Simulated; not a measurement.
# ZnF2: how the settings move a relaxation

Question: which choices in the input matter for ZnF2?

Method: reference: DFT, r2SCAN, PAW with the program's default frozen-core files, scalar-relativistic; relaxation of cell and atoms.

**Experimental background.**

**Q: What are the cell and the bond lengths of the ordinary phase?**

A: At ambient pressure $\mathrm{ZnF_2}$ has the tetragonal rutile structure, $P4_2/mnm$. An deposited cell quoted from earlier work has $a = 4.704$ Å and $c = 3.134$ Å at 1 atm [6]. Reference works give $4.7034$ and $3.1335$ Å [8], and $4.72$ and $3.14$ Å [7].

Each zinc has two shorter and four longer bonds to fluorine, compiled as $2.019$ and $2.040$ Å [2], or as $2.012 \pm 0.01$ and $2.046 \pm 0.007$ Å [3]. An old compiled value gives one distance, $2.05$ Å [1], which does not resolve the two sets.

Compiled densities are $4.95$ [14], $4.9$ [12] and $4.84$ g/cm³ [13]. The first fits the cell of [6]; the last is an old value and falls below the X-ray density.

**Q: How does temperature affect a comparison of the cell?**

A: The compiled linear expansion coefficients at room temperature are $11.3 \times 10^{-6}$ /K along the principal axis ($c$) and $8.6 \times 10^{-6}$ /K perpendicular to it [11]. Expansion weakens on cooling, so a room-temperature cell edge exceeds its low-temperature length by only about 0.1 %. Zero-point motion adds a further small expansion relative to a static calculation.

**Q: What is known of the energetics?**

A: The compiled formation enthalpy of the solid from the elements is $-764.4$ kJ/mol [4]; $-182.7$ kcal/mol at 298 K [5] is the same figure in other units. At 0 K it becomes $-182.06$ kcal/mol [5], the better one to set beside a calculation. It still contains zero-point energy, without which it would be more negative by something like 1 kcal/mol.

The lattice energy relative to gaseous ions, from a Born-Haber cycle with older thermochemical data, is $718.3$ kcal/mol [16]. The compiled heat capacity at 298 K is $65.6$ J/(mol K) [9], and the standard entropy is $73.7$ J/(mol K) [10].

**Q: What happens under pressure?**

A: Earlier work found that the rutile form changes to a $\mathrm{CaCl_2}$-type structure at about 4.5 GPa [6]. Raman scattering on anhydrous powder in a diamond anvil cell at room temperature confirms the next step, to the $\mathrm{HP\text{-}PdF_2}$ type, at $10.4$ GPa [6]. Two further transitions were identified, to an $\mathrm{HP1\text{-}AgF_2}$ type at 30 GPa and a $\mathrm{PbCl_2}$ type at 44 GPa, with support from density functional calculations [6].

The change at 30 GPa is gradual; bands at $355$ and $420$ cm⁻¹ at that pressure then stiffen more slowly on compression [6]. These two frequencies belong to the high-pressure phases, not to rutile.

**Q: Is there a core-level measurement?**

A: X-ray photoelectron spectroscopy puts the F 1s level of $\mathrm{ZnF_2}$ at about $684.1$ eV, with C 1s set to $284.8$ eV [15]. The fluoride was part of the layer formed on a zinc battery electrode, whose unsputtered top also held $\mathrm{CF_3}$ species and a little zinc phosphate [15], so the value is not that of a pure crystal.

Sources

[1] a printed reference work, on interionic distances and crystal radii in ionic crystals
[2] a printed reference work, on interatomic distances in binary inorganic crystal structures
[3] a printed reference work, on local distortions in rutile-type oxides and fluorides
[4] a printed reference work, on standard thermochemical data of inorganic substances
[5] a printed reference work, on thermochemical properties of yttrium and zinc compounds
[6] "High-pressure phase transitions of zinc difluoride up to 55 GPa" (2019, arXiv:1912.01850)
[7] a printed reference work, on lattice constants of simple ionic crystals
[8] a printed reference work, on crystal structure types of inorganic solids
[9] a printed reference work, on thermochemical properties of inorganic compounds
[10] a printed reference work, on thermochemical data of inorganic compounds, organic names
[11] a printed reference work, on linear thermal expansion coefficients of inorganic compounds
[12] a printed reference work, on physical constants and phase-change enthalpies of inorganic compounds
[13] a printed reference work, on structure, density and energy gaps of inorganic compounds
[14] a printed reference work, on thermochemical and physical properties of inorganic compounds
[15] "Regulating interfacial reaction through electrolyte chemistry enables gradient interphase for low-temperature zinc metal batteries" (2023, doi:10.1038/s41467-023-41276-9)
[16] a printed reference work, on lattice energies of ionic metal halides

This is context; the session makes no direct comparison.

## (1) The structure to begin with

Symmetry: P4_2/mnm, No. 136, tetragonal system. The conventional cell has a = 4.705 Å, b = 4.705 Å, c = 3.134 Å, α = 90.00°, β = 90.00°, γ = 90.00°. Zn (site symmetry mmm) is surrounded by 6 F at 2.01 to 2.05 Å. Around F (site symmetry m2m) lie 3 Zn at 2.01 to 2.05 Å.

Structure file:

```
CELL_PARAMETERS angstrom
4.70480 0.00000 0.00000
0.00000 4.70480 0.00000
0.00000 0.00000 3.13380
ATOMIC_POSITIONS crystal
Zn 0.00000 0.00000 0.00000
Zn 0.50000 0.50000 0.50000
F 0.30240 0.30240 0.00000
F 0.19760 0.80240 0.50000
F 0.69760 0.69760 0.00000
F 0.80240 0.19760 0.50000
```

## (2) Baseline

Input file input.yaml:

```yaml
crystal:
  lattice:
    - [4.7048, 0.0, 0.0]
    - [0.0, 4.7048, 0.0]
    - [0.0, 0.0, 3.1338]
  atoms:
    - { symbol: Zn, position: [0.0, 0.0, 0.0] }
    - { symbol: Zn, position: [0.5, 0.5, 0.5] }
    - { symbol: F, position: [0.3024, 0.3024, 0.0] }
    - { symbol: F, position: [0.1976, 0.8024, 0.5] }
    - { symbol: F, position: [0.6976, 0.6976, 0.0] }
    - { symbol: F, position: [0.8024, 0.1976, 0.5] }
kpoints:
  mp_grid: { grid: [6, 6, 10] }
scf:
  occupations: { method: fermi_dirac, width: 0.08 }
hamiltonian:
  xc: r2scan
  pseudopotentials: { kind: paw }
relax:
  f_tol: 0.002
  max_steps: 80
  cell: {}
output:
  forces: true
  stress: true
```

Started as:

```bash
$ dft run input.yaml --threads 2 --pin off --max-ram 6144MiB --backend cpu --events-out ev --progress --plain --runs-dir out
```

From the output:

```text
[...]
Basis set: ecut = 500 eV, 1779 PW (Γ), exchange–correlation on 144×144×96 points (64 copies of the dense FFT grid, shifted against one another)
[...]
k-points: 60 of 360
[...]
SCF iter   1: F=—  HF=-9894.278700 eV  |F-HF|=—  |Δ(HF+E_count)|=         —  Δρ=1.65e-2  dr2=9.63e-2  dr2_τ=1.12e-1  ethr=1.77e-3  ⟨swp⟩=6.0  Hψ=8195  notcnv=0
preconditioner: auto → Resta (q_TF=auto, 2.600 Å⁻¹)  ε∞=4.4  [insulator: Δε(μ)=4.456 eV  Ē_g=17.449 eV  σ=0.080 eV  W_gap=1.00  n_scr=18 (ndim 8)  ℏωp=32.2 eV  f_vac=0.121  D(μ)=0.00/eV (n_scr^D=0)  ε∞_Penn≈4.4]
SCF iter   2: F=—  HF=-9894.310968 eV  |F-HF|=—  |Δ(HF+E_count)|=   3.23e-2  Δρ=4.78e-3  dr2=8.54e-3  dr2_τ=1.32e-3  ethr=1.85e-4  ⟨swp⟩=2.0  Hψ=3941  notcnv=0  defer=108
[...]
relax step   1: F+E_penalty+E_count = -9894.30925191 eV  Δ(F+E_penalty+E_count) = +0.000e0 eV  max|allowed force component| = 3.450e-2 eV/Å  Δτ_max = 0.0000 Å  P = -0.443 GPa  Ω = 69.367 Å³  (7 SCF iters, dr2 threshold 1.00e-7 eV, accepted)
[...]
relax step   2: F+E_penalty+E_count = -9894.30984014 eV  Δ(F+E_penalty+E_count) = -5.882e-4 eV  max|allowed force component| = 2.413e-2 eV/Å  Δτ_max = 0.0016 Å  P = -0.223 GPa  Ω = 69.245 Å³  energy of the carried Pulay correction = +1.287e-4 eV  (4 SCF iters,
[...]
relax step   3: F+E_penalty+E_count = -9894.31030968 eV  Δ(F+E_penalty+E_count) = -4.695e-4 eV  max|allowed force component| = 6.312e-3 eV/Å  Δτ_max = 0.0027 Å  P = +0.037 GPa  Ω = 69.123 Å³  energy of the carried Pulay correction = +2.579e-4 eV  (5 SCF iters,
[...]
relax step   4: F+E_penalty+E_count = -9894.31033183 eV  Δ(F+E_penalty+E_count) = -2.215e-5 eV  max|allowed force component| = 1.104e-3 eV/Å  Δτ_max = 0.0012 Å  P = -0.005 GPa  Ω = 69.168 Å³  energy of the carried Pulay correction = +2.097e-4 eV  (5 SCF iters,
[...]
Basis set: ecut = 500 eV, 1763 PW (Γ), exchange–correlation on 144×144×96 points (64 copies of the dense FFT grid, shifted against one another)
[...]
relax step   5: F+E_penalty+E_count = -9894.31034017 eV  Δ(F+E_penalty+E_count) = -8.338e-6 eV  max|allowed force component| = 5.128e-5 eV/Å  Δτ_max = 0.0003 Å  P = +0.002 GPa  Ω = 69.170 Å³  energy of the carried Pulay correction = +2.078e-4 eV  (4 SCF iters,
[...]
SCF iter   4: F=—  HF=-9894.310118 eV  |F-HF|=—  |Δ(HF+E_count)|=  2.18e-10  Δρ=3.63e-7  dr2=8.38e-11  dr2_τ=3.95e-12  ethr=3.46e-12  ⟨swp⟩=2.3  Hψ=3097  notcnv=0
SCF iter   5: F=-9894.310118 eV  HF=-9894.310118 eV  |F-HF|=5.46e-12  |Δ(HF+E_count)|=  2.18e-11  Δρ=1.54e-7  dr2=2.50e-11  dr2_τ=8.32e-13  ethr=1.00e-12  ⟨swp⟩=4.1  Hψ=6777  notcnv=0
[...]
relax step   6: F+E_penalty+E_count = -9894.31011821 eV  Δ(F+E_penalty+E_count) = +2.220e-4 eV  max|allowed force component| = 6.513e-5 eV/Å  Δτ_max = 0.0000 Å  P = +0.003 GPa  Ω = 69.170 Å³  stress off target by 7.89e-3 GPa  SCF on the basis re-selected at th
[...]
SCF converged after 5 iterations
Free energy (F): -9894.310118 eV
[...]
E sigma→0 (E₀):  -9894.310118 eV
Fermi energy:    5.549782 eV
[...]
  P = ⅓ Tr σ = 0.0034 GPa (0.034 kbar)
--- Relaxed structure (5 steps of the walk, 5 accepted, 1 SCFs on fresh bases) ---
[...]
```

It took 18 s on 2 threads of Intel Xeon 6975P-C (Granite Rapids), shared host; peak memory 0.6 GiB.

## (3) Changing settings: mp_grid.grid [4, 4, 6], occupations.method tetrahedron_uncorrected, width left out

Edit input.yaml of step 2 so:

```diff
@@ -13,5 +13,5 @@
 kpoints:
-  mp_grid: { grid: [6, 6, 10] }
+  mp_grid: { grid: [4, 4, 6] }
 scf:
-  occupations: { method: fermi_dirac, width: 0.08 }
+  occupations: { method: tetrahedron_uncorrected }
 hamiltonian:
```

Started as:

```bash
$ dft run input.yaml --threads 2 --pin off --max-ram 6144MiB --backend cpu --events-out ev --progress --plain --runs-dir out
```

Standard output:

```text
Warning: relax: with tetrahedron occupations the Hellmann–Feynman forces and the energy need not agree along the walk (scf.occupations.method in the input reference, under Limitations); prefer a smearing scheme for the relaxation and re-run the relaxed geometry with tetrahedron occupations for the final energies/DOS
band count auto-derived: 33 (N_el = 52.0; filled up to band 26; 32 by the electrons, moments and atoms)
Engine: dft
Pseudopotentials: kind: paw
Pseudopotential: Zn, paw, valence charge 12, recommended cutoff 500 eV (meta_gga), Zn.paw
Pseudopotential: F, paw, valence charge 7, recommended cutoff 500 eV (meta_gga), F.paw
Functional definition: r2SCAN
  parameter k0 = 0.174
  parameter k1 = 0.065
  parameter a1 = 4.9479
  exchange = r2scan_x(k0 = k0, k1 = k1, a1 = a1)
  correlation = r2scan_c
Crystal: 6 atoms, lattice volume = 69.367 Å³
Basis set: ecut = 500 eV, 1779 PW (Γ), exchange–correlation on 144×144×96 points (64 copies of the dense FFT grid, shifted against one another)
Bands: 33, of which v1, the nominal top of the filled ones, is band 26 counted from 1 (25 counted from 0)
Symmetry: 16 space group operations
Space group: P42/mnm (ITA 136), of the structure as read, at distance tolerance 4.1e-5 Å
k-points: 24 of 96
Non-local potential: Zn, projectors of the file, l = 0: 2, l = 1: 2, l = 2: 3, l = 3: 1
Non-local potential: F, projectors of the file, l = 0: 2, l = 1: 2, l = 2: 1
PAW form: soft (Blöchl's): semilocal exchange-correlation on the pseudo side does not see the compensation charge
PAW frozen core: Zn, regenerated for the run's functional (the file was generated under x = pbe(κ = 0.804, μ = 0.2195149727645171), c = pbe(β = 0.06672455060314922))
PAW frozen core: F, regenerated for the run's functional (the file was generated under x = pbe(κ = 0.804, μ = 0.2195149727645171), c = pbe(β = 0.06672455060314922))
PAW one-centre angular grid: Zn, 590 points (default); XC on 261 of its mesh's 2673 points in the sphere
PAW one-centre angular grid: F, 302 points (default); XC on 160 Gauss nodes
Initial density: superposition of atomic densities (neutral atoms: chi_scale 0, normalization atom), corrected by the library's trained network
Initial wavefunctions: pseudopotential atomic-orbital guess
Functional: x = r2scan, c = r2scan; τ floored in thin density (d = 2e-4 eV/Å³)
SCF iter   1: F=—  HF=-9894.278583 eV  |F-HF|=—  |Δ(HF+E_count)|=         —  Δρ=1.66e-2  dr2=9.65e-2  dr2_τ=1.12e-1  ethr=1.77e-3  ⟨swp⟩=6.6  Hψ=3523  notcnv=0
preconditioner: auto → Resta (q_TF=auto, 2.600 Å⁻¹)  ε∞=4.2  [insulator: Δε(μ)=4.456 eV  Ē_g=18.038 eV  n_scr=18 (ndim 8)  ℏωp=32.2 eV  f_vac=0.121  ε∞_Penn≈4.2]
SCF iter   2: F=—  HF=-9894.310969 eV  |F-HF|=—  |Δ(HF+E_count)|=   3.24e-2  Δρ=4.74e-3  dr2=8.30e-3  dr2_τ=1.33e-3  ethr=1.86e-4  ⟨swp⟩=2.4  Hψ=1626  notcnv=0  defer=58
SCF iter   3: F=—  HF=-9894.309936 eV  |F-HF|=—  |Δ(HF+E_count)|=   1.03e-3  Δρ=3.67e-3  dr2=3.85e-3  dr2_τ=2.59e-4  ethr=1.60e-5  ⟨swp⟩=2.0  Hψ=1316  notcnv=0  defer=58
SCF iter   4: F=—  HF=-9894.309246 eV  |F-HF|=—  |Δ(HF+E_count)|=   6.90e-4  Δρ=5.04e-4  dr2=1.65e-4  dr2_τ=3.02e-5  ethr=7.41e-6  ⟨swp⟩=2.0  Hψ=1152  notcnv=0  defer=58
SCF iter   5: F=—  HF=-9894.309226 eV  |F-HF|=—  |Δ(HF+E_count)|=   1.98e-5  Δρ=1.81e-4  dr2=8.48e-6  dr2_τ=2.07e-6  ethr=3.17e-7  ⟨swp⟩=2.0  Hψ=1408  notcnv=0  defer=58
SCF iter   6: F=—  HF=-9894.309245 eV  |F-HF|=—  |Δ(HF+E_count)|=   1.86e-5  Δρ=3.60e-5  dr2=1.08e-6  dr2_τ=3.92e-8  ethr=1.63e-8  ⟨swp⟩=3.0  Hψ=1464  notcnv=0  defer=58
SCF iter   7: F=-9894.309244 eV  HF=-9894.309245 eV  |F-HF|=1.10e-8  |Δ(HF+E_count)|=   1.85e-7  Δρ=1.04e-5  dr2=4.29e-8  dr2_τ=4.85e-9  ethr=1.92e-10  ⟨swp⟩=3.2  Hψ=3494  notcnv=0
SCF 1 converged in 7 iterations: F = -9894.309244 eV  dr2 = 4.29e-8
relax step   1: F+E_penalty+E_count = -9894.30924449 eV  Δ(F+E_penalty+E_count) = +0.000e0 eV  max|allowed force component| = 3.449e-2 eV/Å  Δτ_max = 0.0000 Å  P = -0.444 GPa  Ω = 69.367 Å³  (7 SCF iters, dr2 threshold 1.00e-7 eV, accepted)
[... 10 lines left out ...]
relax step   2: F+E_penalty+E_count = -9894.30983283 eV  Δ(F+E_penalty+E_count) = -5.883e-4 eV  max|allowed force component| = 2.413e-2 eV/Å  Δτ_max = 0.0016 Å  P = -0.223 GPa  Ω = 69.245 Å³  energy of the carried Pulay correction = +1.288e-4 eV  (4 SCF iters, dr2 threshold 6.00e-7 eV, accepted)
[... 9 lines left out ...]
relax step   3: F+E_penalty+E_count = -9894.31030238 eV  Δ(F+E_penalty+E_count) = -4.696e-4 eV  max|allowed force component| = 6.300e-3 eV/Å  Δτ_max = 0.0027 Å  P = +0.037 GPa  Ω = 69.123 Å³  energy of the carried Pulay correction = +2.580e-4 eV  (5 SCF iters, dr2 threshold 4.52e-7 eV, accepted)
[... 9 lines left out ...]
relax step   4: F+E_penalty+E_count = -9894.31032463 eV  Δ(F+E_penalty+E_count) = -2.225e-5 eV  max|allowed force component| = 1.092e-3 eV/Å  Δτ_max = 0.0012 Å  P = -0.005 GPa  Ω = 69.168 Å³  energy of the carried Pulay correction = +2.099e-4 eV  (5 SCF iters, dr2 threshold 2.42e-8 eV, accepted)
[... 9 lines left out ...]
relax step   5: F+E_penalty+E_count = -9894.31033316 eV  Δ(F+E_penalty+E_count) = -8.529e-6 eV  max|allowed force component| = 7.002e-5 eV/Å  Δτ_max = 0.0003 Å  P = +0.002 GPa  Ω = 69.170 Å³  energy of the carried Pulay correction = +2.082e-4 eV  (4 SCF iters, dr2 threshold 7.20e-9 eV, accepted)
[... 9 lines left out ...]
relax step   6: F+E_penalty+E_count = -9894.31017103 eV  Δ(F+E_penalty+E_count) = +1.621e-4 eV  max|allowed force component| = 8.104e-5 eV/Å  Δτ_max = 0.0000 Å  P = +0.003 GPa  Ω = 69.170 Å³  stress off target by 8.91e-3 GPa  SCF on the basis re-selected at this cell (its energy is not comparable with the rows above)  (5 SCF iters)
basis re-selected at this cell: Δ(F+E_penalty+E_count) = +1.621e-4 eV, ΔP = +0.001 GPa vs the last step (what re-selecting the basis moved, of the pressure what is left beyond the Pulay correction that the steps carried, after the strain that the cell walked since its last selection, with what the two solves' SCF thresholds leave and, on support functions, any second-order correction that the steps lacked; it is no measure of the basis error at this ecutwfc). This SCF's stress stands 8.91e-3 GPa from its target on what of the cell is left free (relax.cell.stress_tol is 5.00e-2 GPa) and its largest allowed force component is 8.10e-5 eV/Å (relax.f_tol is 2.00e-3 eV/Å): within both
SCF converged after 5 iterations
Free energy (F): -9894.310171 eV
Harris-Foulkes:  -9894.310171 eV  (|F-HF|=1.82e-12)
Internal energy: -9894.310171 eV  (E = F + TS)
E sigma→0 (E₀):  -9894.310171 eV
Fermi energy:    3.265536 eV
--- Per-component energies (eV) ---
  E_band       = -139.456101
  E_kinetic    = 1092.769925
  E_local      = -5779.885556  (includes V_loc(G=0)·N_el)
  E_nonlocal   = 1549.875461
  E_hartree    = 2328.101592
  E_xc         = -560.189049
  E_vxc        = -564.757542  (∫ρ·V_xc dr)
  E_paw        = -4532.543959  (= ΣΔE_a)
  E_vpaw       = -1132.571118  (= ΣTr[D̂ρ^β])
  E_aug_tail   = 0.003780  (compensation charges beyond the density's cutoff)
  E_vtau       = 38.905532  (kinetic-family band-sum trace: ∫τ·v_τ [+ j·A + Jᵃ·Aᵃ] dr)
  E_ewald      = -3991.951562
  E_core_change = -0.490804  (= ΣΔE_core)
  E_smearing   = -0.000000  (= −TS)
  E_closure    = -0.000000  (closes the sum)
  Σ components = -9894.310171   (vs F -9894.310171, Δ=0.00e0)
--- Forces (eV/Å), atoms counted from 1 ---
  atom   1  Zn    -0.00000000     0.00000000     0.00000000
  atom   2  Zn    -0.00000000     0.00000000     0.00000000
  atom   3  F      0.00008104     0.00008104     0.00000000
  atom   4  F     -0.00008104     0.00008104    -0.00000000
  atom   5  F     -0.00008104    -0.00008104    -0.00000000
  atom   6  F      0.00008104    -0.00008104     0.00000000
  max |Σ_I F_I| component: 8.13e-19 eV/Å
--- Stress (GPa, compression-positive) ---
        0.000676       0.000000       0.000000
        0.000000       0.000676      -0.000000
        0.000000      -0.000000       0.008905
  P = ⅓ Tr σ = 0.0034 GPa (0.034 kbar)
--- Band table (eV; the first three rows and the last of 24) ---
  k-point 0: bands = ["-19.8287", "-19.0918", "-19.0918", "-19.0478", "-2.9864", "-2.1682", "-1.3860", "-1.3860", "-1.3403", "-0.2167", "-0.2167", "-0.0745", "0.2047", "0.2766", "0.3220", "0.3220", "0.3752", "0.7775", "1.1123", "1.5787", "1.5992", "1.5992", "1.9486", "2.8973", "2.8973", "3.2655", "7.5438", "13.5842", "13.7538", "13.7538", "17.4483", "17.5635", "18.9569"]
[... 3 lines left out ...]
--- Relaxed structure (5 steps of the walk, 5 accepted, 1 SCFs on fresh bases) ---
  F+E_penalty+E_count = -9894.31017103 eV   max|allowed force component| = 8.104e-5 eV/Å   (the final SCF, on the basis selected at the relaxed cell)
  cell:  # Å, volume = 69.1700 Å³
    - [4.7034787082001674, -4.961880497568253e-34, -2.067420454049175e-34]
    - [-4.961880497568253e-34, 4.7034787082001674, 2.0674502073201054e-34]
    - [-1.7443027972514074e-34, 1.3770990179603271e-34, 3.1266491497336415]
  atoms:
    - { symbol: Zn, position: [1.536306428166277e-20, -3.7447469186553e-20, -6.485078434750601e-36] }
    - { symbol: Zn, position: [0.5, 0.5, 0.5000000000000001] }
    - { symbol: F, position: [0.30319043987789673, 0.30319043987789673, 6.29039058194718e-36] }
    - { symbol: F, position: [0.19680956012210332, 0.8031904398778967, 0.5000000000000001] }
    - { symbol: F, position: [0.6968095601221034, 0.6968095601221034, 1.0131467060109733e-35] }
    - { symbol: F, position: [0.8031904398778967, 0.19680956012210332, 0.5000000000000001] }
```

Wall time 14 s (2 threads of Intel Xeon 6975P-C (Granite Rapids), shared host); peak memory 0.53 GiB.

Changing the k-point mesh and smearing hardly moves the energy: 0.0 meV/atom.

[end of part 1 of 2]
